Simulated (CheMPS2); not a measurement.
# BF3 (SMILES FB(F)F) at DMRG/STO-6G

Aim: the vertical electron affinity of BF3 at DMRG/STO-6G, from 2 runs. 

The results are computed with CheMPS2 1.8.12.

2 further runs of the same task are left out: 1 that didn't finish, 1 set aside as unsound or not needed.

**Experimental background.**

Boron trifluoride is a planar molecule of $D_{3h}$ symmetry. A compiled B–F distance, obtained from electron diffraction and infrared data, is $1.313$ Å [8].

Compiled vibrational fundamentals for the isotopologue $^{10}$BF$_3$ are $888\ \mathrm{cm^{-1}}$ for $\nu_1$ ($A_1'$), $718\ \mathrm{cm^{-1}}$ for $\nu_2$ ($A_2''$), $1505\ \mathrm{cm^{-1}}$ for $\nu_3$ ($E'$) and $482\ \mathrm{cm^{-1}}$ for $\nu_4$ ($E'$) [6]. In absolute terms the boron mass matters most for $\nu_3$, which lies some $50\ \mathrm{cm^{-1}}$ lower in the more abundant $^{11}$BF$_3$, whereas $\nu_1$ leaves the boron atom at rest and is almost unaffected. Compared with a static calculation, vibrational averaging lengthens the bond by a few thousandths of an ångström, and anharmonicity places the fundamentals about 1–2 % below the harmonic wavenumbers.

The compiled enthalpy of formation of the gas from the elements is $-271.082\ \mathrm{kcal\,mol^{-1}}$ at 0 K [1] and $-1135.95 \pm 0.8\ \mathrm{kJ\,mol^{-1}}$ at 298.15 K [2]. The standard molar entropy of the gas at 298.15 K is given as $254.12\ \mathrm{J\,mol^{-1}\,K^{-1}}$ [5].

Compiled ionisation energies from ultraviolet photoelectron spectroscopy cover four bands. The first, assigned to $1a_2'$, has an adiabatic energy of $15.57 \pm 0.02$ eV and a vertical energy of $15.95 \pm 0.02$ eV [4]. In the same order, the values are $16.30 \pm 0.01$ and $16.67 \pm 0.01$ eV for $1e''$, $16.92 \pm 0.01$ and $17.14 \pm 0.01$ eV for $3e'$, and $18.98 \pm 0.01$ and $19.13 \pm 0.02$ eV for $1a_2''$ [4]. The assignment of the first three bands is disputed: another study gives them to $3e'$, $1a_2'$ and $1e''$, in that order [4]. The gap between adiabatic and vertical energies narrows from $0.38$ eV in the first band to $0.15$ eV in the last.

Vacuum-ultraviolet absorption was measured with synchrotron radiation on gas enriched in $^{10}$B, at pressures up to 101 kPa; the uncertainty of $\pm 0.25$ nm on each peak reflects the spectrometer resolution [3]. The absorption in this range is very weak. Peaks occur at $137.88$, $139.41$ and $140.76$ nm in one band, and at $154.56$, $157.37$ and $159.95$ nm in a second [3]. A third band has peaks at $193.97$, $195.59$, $197.04$, $198.62$, $200.16$, $201.70$ and $203.37$ nm, tentatively read as a vibrational series of a transition that changes the molecular symmetry [3]. Neighbouring peaks in this band are about $0.05$ eV apart; if the reading is right, they mark vibronic levels, and no single one gives the vertical excitation energy. At shorter wavelengths, earlier work quoted in the same paper found its longest-wavelength distinctive feature at 95 nm, with a peak cross section of 45 Mb [3].

The compiled average dipole polarizability of the ground state is $3.31 \times 10^{-24}\ \mathrm{cm^3}$ [7]. This is well above the usual electronic polarizability, about $2.4 \times 10^{-24}\ \mathrm{cm^3}$, and is unsuited to comparison with a purely electronic result.

Compiled nuclear magnetic resonance data give a $^{19}$F shift of $-131$ ppm relative to CFCl$_3$, a $^{11}$B shift of $10$ ppm relative to Et$_2$O·BF$_3$, and a one-bond $^{11}$B–$^{19}$F coupling of $15$ Hz [9].

Sources

[1] a printed reference work, on thermochemical data of barium, beryllium, bismuth, boron compounds
[2] a printed reference work, on standard thermochemical values of elements and compounds
[3] "High-resolution, vacuum-ultraviolet absorption spectrum of boron trifluoride" (2014, arXiv:1410.4737)
[4] a printed reference work, on ultraviolet photoelectron ionization energies of small molecules
[5] a printed reference work, on thermodynamic functions of common elements and compounds
[6] a printed reference work, on vibrational frequencies of planar XY3 molecules and ions
[7] a printed reference work, on average electric dipole polarizabilities of molecules
[8] a printed reference work, on gas-phase structures of small inorganic molecules
[9] a printed reference work, on NMR chemical shifts and coupling constants of heteronuclei

The runs below aren't set against these values.

### 1 The system as given

BF3: 4 atoms, total charge 0, spin state singlet. As SMILES, `FB(F)F`. Geometry: relaxed at GFN2-xTB.

Bond lengths: F1–B2 1.300 Å, B2–F3 1.300 Å, B2–F4 1.300 Å. Angles: F1–B2–F3 120.0°, F1–B2–F4 120.0°, F3–B2–F4 120.0°.

### 2 A single-point energy at DMRG/STO-6G

Input file integrals.py:

```python
from pyscf import ao2mo, cc, dft, gto, mcscf, mp, scf
from pyscf.tools import fcidump

geom = """
F      0.539490     0.208970     1.164320
B     -0.000530     0.000030     0.000310
F     -0.262760    -1.213240    -0.386460
F     -0.276200     1.004240    -0.778170
"""
mol = gto.M(
    atom=geom,
    basis="sto-6g",
    charge=0,
    verbose=3,
)
print("nao                      = %d" % (mol.nao))
mf = scf.RHF(mol)
mf.conv_tol = 1e-10
mf.max_cycle = 200
mf.kernel()
if not mf.converged:
    mf = mf.newton().run(mf.mo_coeff, mf.mo_occ)
print(f"E(HF)                    = {mf.e_tot:.10f}")
# MP2, CCSD and CCSD(T) with the same frozen core
ref = mf
pt = mp.MP2(ref, frozen=4).run()
mycc = cc.CCSD(ref, frozen=4)
mycc.max_cycle = 150
mycc.kernel()
print("E(MP2)                   = %.10f" % (pt.e_tot))
if mycc.converged:
    print(f"CCSD total energy        = {mycc.e_tot:.10f}")
    print(f"CCSD(T) total energy     = {mycc.e_tot + mycc.ccsd_t():.10f}")
    print("T1 diagnostic            = %.4f" % (mycc.get_t1_diagnostic()))
# a few density functionals on the same geometry and basis
ks = dft.RKS(mol, xc="blyp").set(conv_tol=1e-9, verbose=3).run()
if ks.converged:
    print("E(BLYP)                  = %.8f" % (ks.e_tot))
ks = dft.RKS(mol, xc="pbe0").set(conv_tol=1e-9, verbose=3).run()
if ks.converged:
    print(f"E(PBE0)                  = {ks.e_tot:.8f}")
ks = dft.RKS(mol, xc="camb3lyp").set(conv_tol=1e-9, verbose=3).run()
if ks.converged:
    print(f"E(CAM-B3LYP)             = {ks.e_tot:.8f}")
# natural orbitals of MP2 give a compact matrix product state
occ_no, mo = mcscf.addons.make_natural_orbitals(mp.MP2(mf, frozen=4).run())
mf.mo_coeff = mo
# write the integrals of the correlated orbitals
cas = mcscf.CASCI(mf, 16, 24)
h1, ecore = cas.get_h1eff()
fcidump.from_integrals("FCIDUMP", h1, cas.get_h2eff(), 16, 24, nuc=ecore, ms=0)
```

Input file dmrg.input:

```
FCIDUMP = FCIDUMP
GROUP = 0
MULTIPLICITY = 1
NELECTRONS = 24
IRREP = 0
EXCITATION = 0
SWEEP_STATES = 50, 100, 200, 200
SWEEP_ENERGY_CONV = 1e-05, 1e-05, 1e-05, 1e-07
SWEEP_MAX_SWEEPS = 2, 3, 3, 6
SWEEP_NOISE_PREFAC = 0.05, 0.05, 0.005, 0.0
SWEEP_DVDSON_RTOL = 1e-04, 1e-04, 1e-04, 1e-05
NOCC = 0
NACT = 16
NVIR = 0
MOLCAS_FIEDLER = TRUE
PRINT_CORR = TRUE
TMP_FOLDER = .
```

Launch:

```
$ python integrals.py && chemps2 --file=dmrg.input
```

The log of the run:

```text
$ python integrals.py
nao                      = 20
converged SCF energy = -321.688739467281
E(HF)                    = -321.6887394673
E(RMP2) = -321.782202414136  E_corr = -0.093462946854411
E(SCS-RMP2) = -321.781523409322  E_corr = -0.0927839420410331
E(CCSD) = -321.7938810852491  E_corr = -0.1051416179678419
E(MP2)                   = -321.7822024141
CCSD total energy        = -321.7938810852
CCSD(T) correction = -0.00818150379440804
CCSD(T) total energy     = -321.8020625890
T1 diagnostic            = 0.0134
converged SCF energy = -322.84506048901
E(BLYP)                  = -322.84506049
converged SCF energy = -322.661888952783
E(PBE0)                  = -322.66188895
converged SCF energy = -322.818339403238
E(CAM-B3LYP)             = -322.81833940
E(RMP2) = -321.782202414136  E_corr = -0.093462946854411
E(SCS-RMP2) = -321.781523409322  E_corr = -0.0927839420410331

$ chemps2 --file=dmrg.input

Running chemps2 version 1.8.12 () with the following options:

[... 98 lines left out ...]
***     Maximum discarded weight = 5.45766146166656e-05
[... 14 lines left out ...]
***     Maximum discarded weight = 5.30508214137525e-05
[... 20 lines left out ...]
***     Minimum energy           = -321.80242372704
[... 14 lines left out ...]
***     Minimum energy           = -321.802473039762
[... 14 lines left out ...]
***     Minimum energy           = -321.802474165324
[... 15 lines left out ...]
***     Maximum discarded weight = 1.03032393423036e-07
[... 14 lines left out ...]
***     Maximum discarded weight = 5.02431549518687e-07
[... 20 lines left out ...]
***     Minimum energy           = -321.802567361559
[... 14 lines left out ...]
***     Minimum energy           = -321.802567608331
[... 15 lines left out ...]
***     Maximum discarded weight during the last sweep     = 5.16381465895866e-07
[... 89 lines left out ...]
   Columns 9 to 16

    0.000009    0.000040    0.000018    0.000009    0.000118    0.000082    0.000047    0.000065
    0.000040    0.000010    0.000008    0.000018    0.000118    0.000082    0.000070    0.000043
    0.000023    0.000023    0.000033    0.000033    0.000032    0.000121    0.000068    0.000068
[... 12 lines of this table left out ...]
    0.001450    0.001324    0.005682    0.003424    0.004445    0.004583    0.002132   -0.000154

--------------------------------------------------------
Two-orbital mutual information = 0.5 * ( s1(i) + s1(j) - s2(i,j) ) * ( 1 - delta(i,j) )
Hamiltonian index order is used!

   Columns 1 to 8

    0           0.000072    0.000193    0.000041    0.000054    0.000041    0.000055    0.000087
    0.000072    0           0.000186    0.000054    0.000041    0.000041    0.000055    0.000087
    0.000193    0.000186    0           0.000049    0.000049    0.000038    0.000085    0.000211
[... 12 lines of this table left out ...]
    0.000282    0.000114    0.000249    0.010178    0.002802    0.005632    0.002145    0.006645

   Columns 9 to 16

    0.000040    0.000173    0.000178    0.000025    0.000287    0.000337    0.000123    0.000282
    0.000174    0.000040    0.000025    0.000159    0.000287    0.000337    0.000293    0.000114
    0.000080    0.000080    0.000106    0.000096    0.000253    0.000513    0.000249    0.000249
[... 12 lines of this table left out ...]
    0.003632    0.003451    0.019060    0.007679    0.008935    0.008327    0.003791    0

--------------------------------------------------------
```

Wall time 75 s (1 thread of Arm Neoverse V1, shared host).

### 3 The doublet anion: a single-point energy at DMRG/STO-6G

Input file integrals.py:

```python
import numpy as np
from pyscf import ao2mo, cc, dft, gto, lo, mcscf, mp, scf
from pyscf.tools import fcidump

mol = gto.M(atom="mol.xyz", basis="sto-6g", charge=-1, spin=1, verbose=3)
print("basis functions = %d" % (mol.nao))
mf = scf.ROHF(mol)
mf.conv_tol = 1e-10
mf.max_cycle = 200
mf.kernel()
if not mf.converged:
    mf = mf.newton().run(mf.mo_coeff, mf.mo_occ)
print(f"reference energy = {mf.e_tot:.10f}")
# MP2, CCSD and CCSD(T) with the same frozen core
ref = scf.UHF(mol).run(mf.make_rdm1(), conv_tol=1e-10)
pt = mp.MP2(ref, frozen=4).run()
mycc = cc.CCSD(ref, frozen=4)
mycc.max_cycle = 150
mycc.kernel()
print(f"E(MP2) = {pt.e_tot:.10f}")
if mycc.converged:
    print(f"CCSD total energy = {mycc.e_tot:.10f}")
    print("E(CCSD(T)) = %.10f" % (mycc.e_tot + mycc.ccsd_t()))
# a few density functionals on the same geometry and basis
ks = dft.UKS(mol, xc="blyp").set(conv_tol=1e-9, verbose=3).run(mf.make_rdm1())
if ks.converged:
    print(f"E(BLYP) = {ks.e_tot:.8f}")
ks = dft.UKS(mol, xc="pbe0").set(conv_tol=1e-9, verbose=3).run(mf.make_rdm1())
if ks.converged:
    print(f"E(PBE0) = {ks.e_tot:.8f}")
ks = dft.UKS(mol, xc="camb3lyp").set(conv_tol=1e-9, verbose=3).run(mf.make_rdm1())
if ks.converged:
    print(f"E(CAM-B3LYP) = {ks.e_tot:.8f}")
# split localisation
mo = mf.mo_coeff.copy()
for a, b in ((4, 16), (17, 20)):
    if b - a > 1:
        mo[:, a:b] = lo.Boys(mol, mo[:, a:b]).kernel()
mf.mo_coeff = mo
# write the integrals of the correlated orbitals
cas = mcscf.CASCI(mf, 16, 25)
h1, ecore = cas.get_h1eff()
fcidump.from_integrals("FCIDUMP", h1, cas.get_h2eff(), 16, 25, nuc=ecore, ms=1)
# FCI check
ci = mcscf.CASCI(mf, 16, (13, 12))
ci.fix_spin_(ss=0.75)
ci.fcisolver.conv_tol = 1e-10
ci.fcisolver.max_cycle = 200
ci.kernel()
print("FCI energy = %.10f" % (ci.e_tot))
```

Input file dmrg.input:

```
FCIDUMP = FCIDUMP
GROUP = 0
MULTIPLICITY = 2
NELECTRONS = 25
IRREP = 0
EXCITATION = 0
SWEEP_STATES = 25, 50, 75, 100, 100
SWEEP_ENERGY_CONV = 1e-04, 1e-04, 1e-04, 1e-04, 1e-06
SWEEP_MAX_SWEEPS = 3, 3, 2, 3, 6
SWEEP_NOISE_PREFAC = 0.5, 0.05, 0.05, 0.005, 0.0
SWEEP_DVDSON_RTOL = 3e-04, 3e-04, 3e-04, 3e-04, 3e-05
NOCC = 0
NACT = 16
NVIR = 0
MOLCAS_FIEDLER = TRUE
PRINT_CORR = TRUE
TMP_FOLDER = .
```

Launch:

```
$ python integrals.py && chemps2 --file=dmrg.input
```

The log of the run:

```text
$ python integrals.py
basis functions = 20
converged SCF energy = -321.362474624536
reference energy = -321.3624746245
converged SCF energy = -321.364287264293  <S^2> = 0.75512738  2S+1 = 2.0051208
E(UMP2) = -321.420275048658  E_corr = -0.0559877843651172
E(SCS-UMP2) = -321.422147327283  E_corr = -0.0578600629901187
E(UCCSD) = -321.4336858496624  E_corr = -0.06939858536906923
E(MP2) = -321.4202750487
CCSD total energy = -321.4336858497
UCCSD(T) correction = -0.00252400810064637
E(CCSD(T)) = -321.4362098578
converged SCF energy = -322.494822317154  <S^2> = 0.75074056  2S+1 = 2.0007404
E(BLYP) = -322.49482232
converged SCF energy = -322.335099699478  <S^2> = 0.75151734  2S+1 = 2.0015168
E(PBE0) = -322.33509970
converged SCF energy = -322.492158723613  <S^2> = 0.75117263  2S+1 = 2.0011723
E(CAM-B3LYP) = -322.49215872
CASCI E = -321.436596114670  E(CI) = -133.336189959045  S^2 = 0.7500000
FCI energy = -321.4365961147

$ chemps2 --file=dmrg.input

Running chemps2 version 1.8.12 () with the following options:

[... 97 lines left out ...]
***     Minimum energy           = -321.422824088736
[... 15 lines left out ...]
***     Maximum discarded weight = 0.000166929368976382
[... 22 lines left out ...]
***     Maximum discarded weight during the last sweep     = 0.000155054088510868
[... 20 lines left out ...]
***     Minimum energy           = -321.435936368843
[... 15 lines left out ...]
***     Maximum discarded weight = 1.92498067537749e-05
[... 21 lines left out ...]
***     Maximum discarded weight = 5.29265862862686e-06
[... 20 lines left out ...]
***     Minimum energy           = -321.436394806105
[... 21 lines left out ...]
***     Minimum energy           = -321.436488907061
[... 15 lines left out ...]
***     Maximum discarded weight = 4.42405926811501e-06
[... 21 lines left out ...]
***     Maximum discarded weight = 4.40019094852274e-06
[... 22 lines left out ...]
***     Maximum discarded weight during the last sweep     = 4.39827459803987e-06
[... 89 lines left out ...]
   Columns 9 to 16

    0.000037    0.000032    0.000026    0.000026   -0.000773    0.001460    0.000553    0.001387
    0.000024    0.000014    0.000025    0.000032   -0.000090    0.000635    0.001245    0.000612
    0.000552    0.000136    0.000560    0.000032   -0.000090    0.000643    0.000471    0.001307
[... 12 lines of this table left out ...]
    0.000836    0.000606    0.000849    0.000612   -0.001325    0.004410    0.001923   -0.000069

--------------------------------------------------------
Two-orbital mutual information = 0.5 * ( s1(i) + s1(j) - s2(i,j) ) * ( 1 - delta(i,j) )
Hamiltonian index order is used!

   Columns 1 to 8

    0           0.001903    0.000042    0.001917    0.000041    0.000148    0.006147    0.000065
    0.001903    0           0.000023    0.000596    0.000032    0.000079    0.002288    0.000100
    0.000042    0.000023    0           0.000035    0.000099    0.000079    0.000042    0.000111
[... 12 lines of this table left out ...]
    0.007577    0.002321    0.004465    0.001531    0.004842    0.002718    0.007364    0.001795

   Columns 9 to 16

    0.000063    0.000162    0.000230    0.000226    0.004486    0.007730    0.001540    0.007577
    0.000044    0.000038    0.000041    0.000148    0.000665    0.002208    0.003458    0.002321
    0.002046    0.000593    0.001913    0.000110    0.000661    0.002282    0.001249    0.004465
[... 12 lines of this table left out ...]
    0.003304    0.001499    0.003372    0.001832    0.003496    0.009538    0.004432    0

--------------------------------------------------------
```

Wall time 1.7 min (1 thread of Arm Neoverse V1, shared host); peak memory 0.34 GiB.

### 4 Summary of results

Level: DMRG/STO-6G, 4 core orbitals frozen.

| quantity | value |
| --- | --- |
| run 1, DMRG/STO-6G: total energy | -321.80257 Eh |
| run 1, DMRG/STO-6G: T1 diagnostic of the CCSD step | 0.013 |
| doublet anion: total energy | -321.43652 Eh |
| vertical electron affinity (to the doublet anion) | -9.961 eV |

In words: The anion lies 9.96 eV (230 kcal/mol) above the neutral: the electron isn't bound at this level, and such a value depends on the basis. Without diffuse functions anions come out too high. In a minimal basis such a difference can be off by several eV, whatever the method.
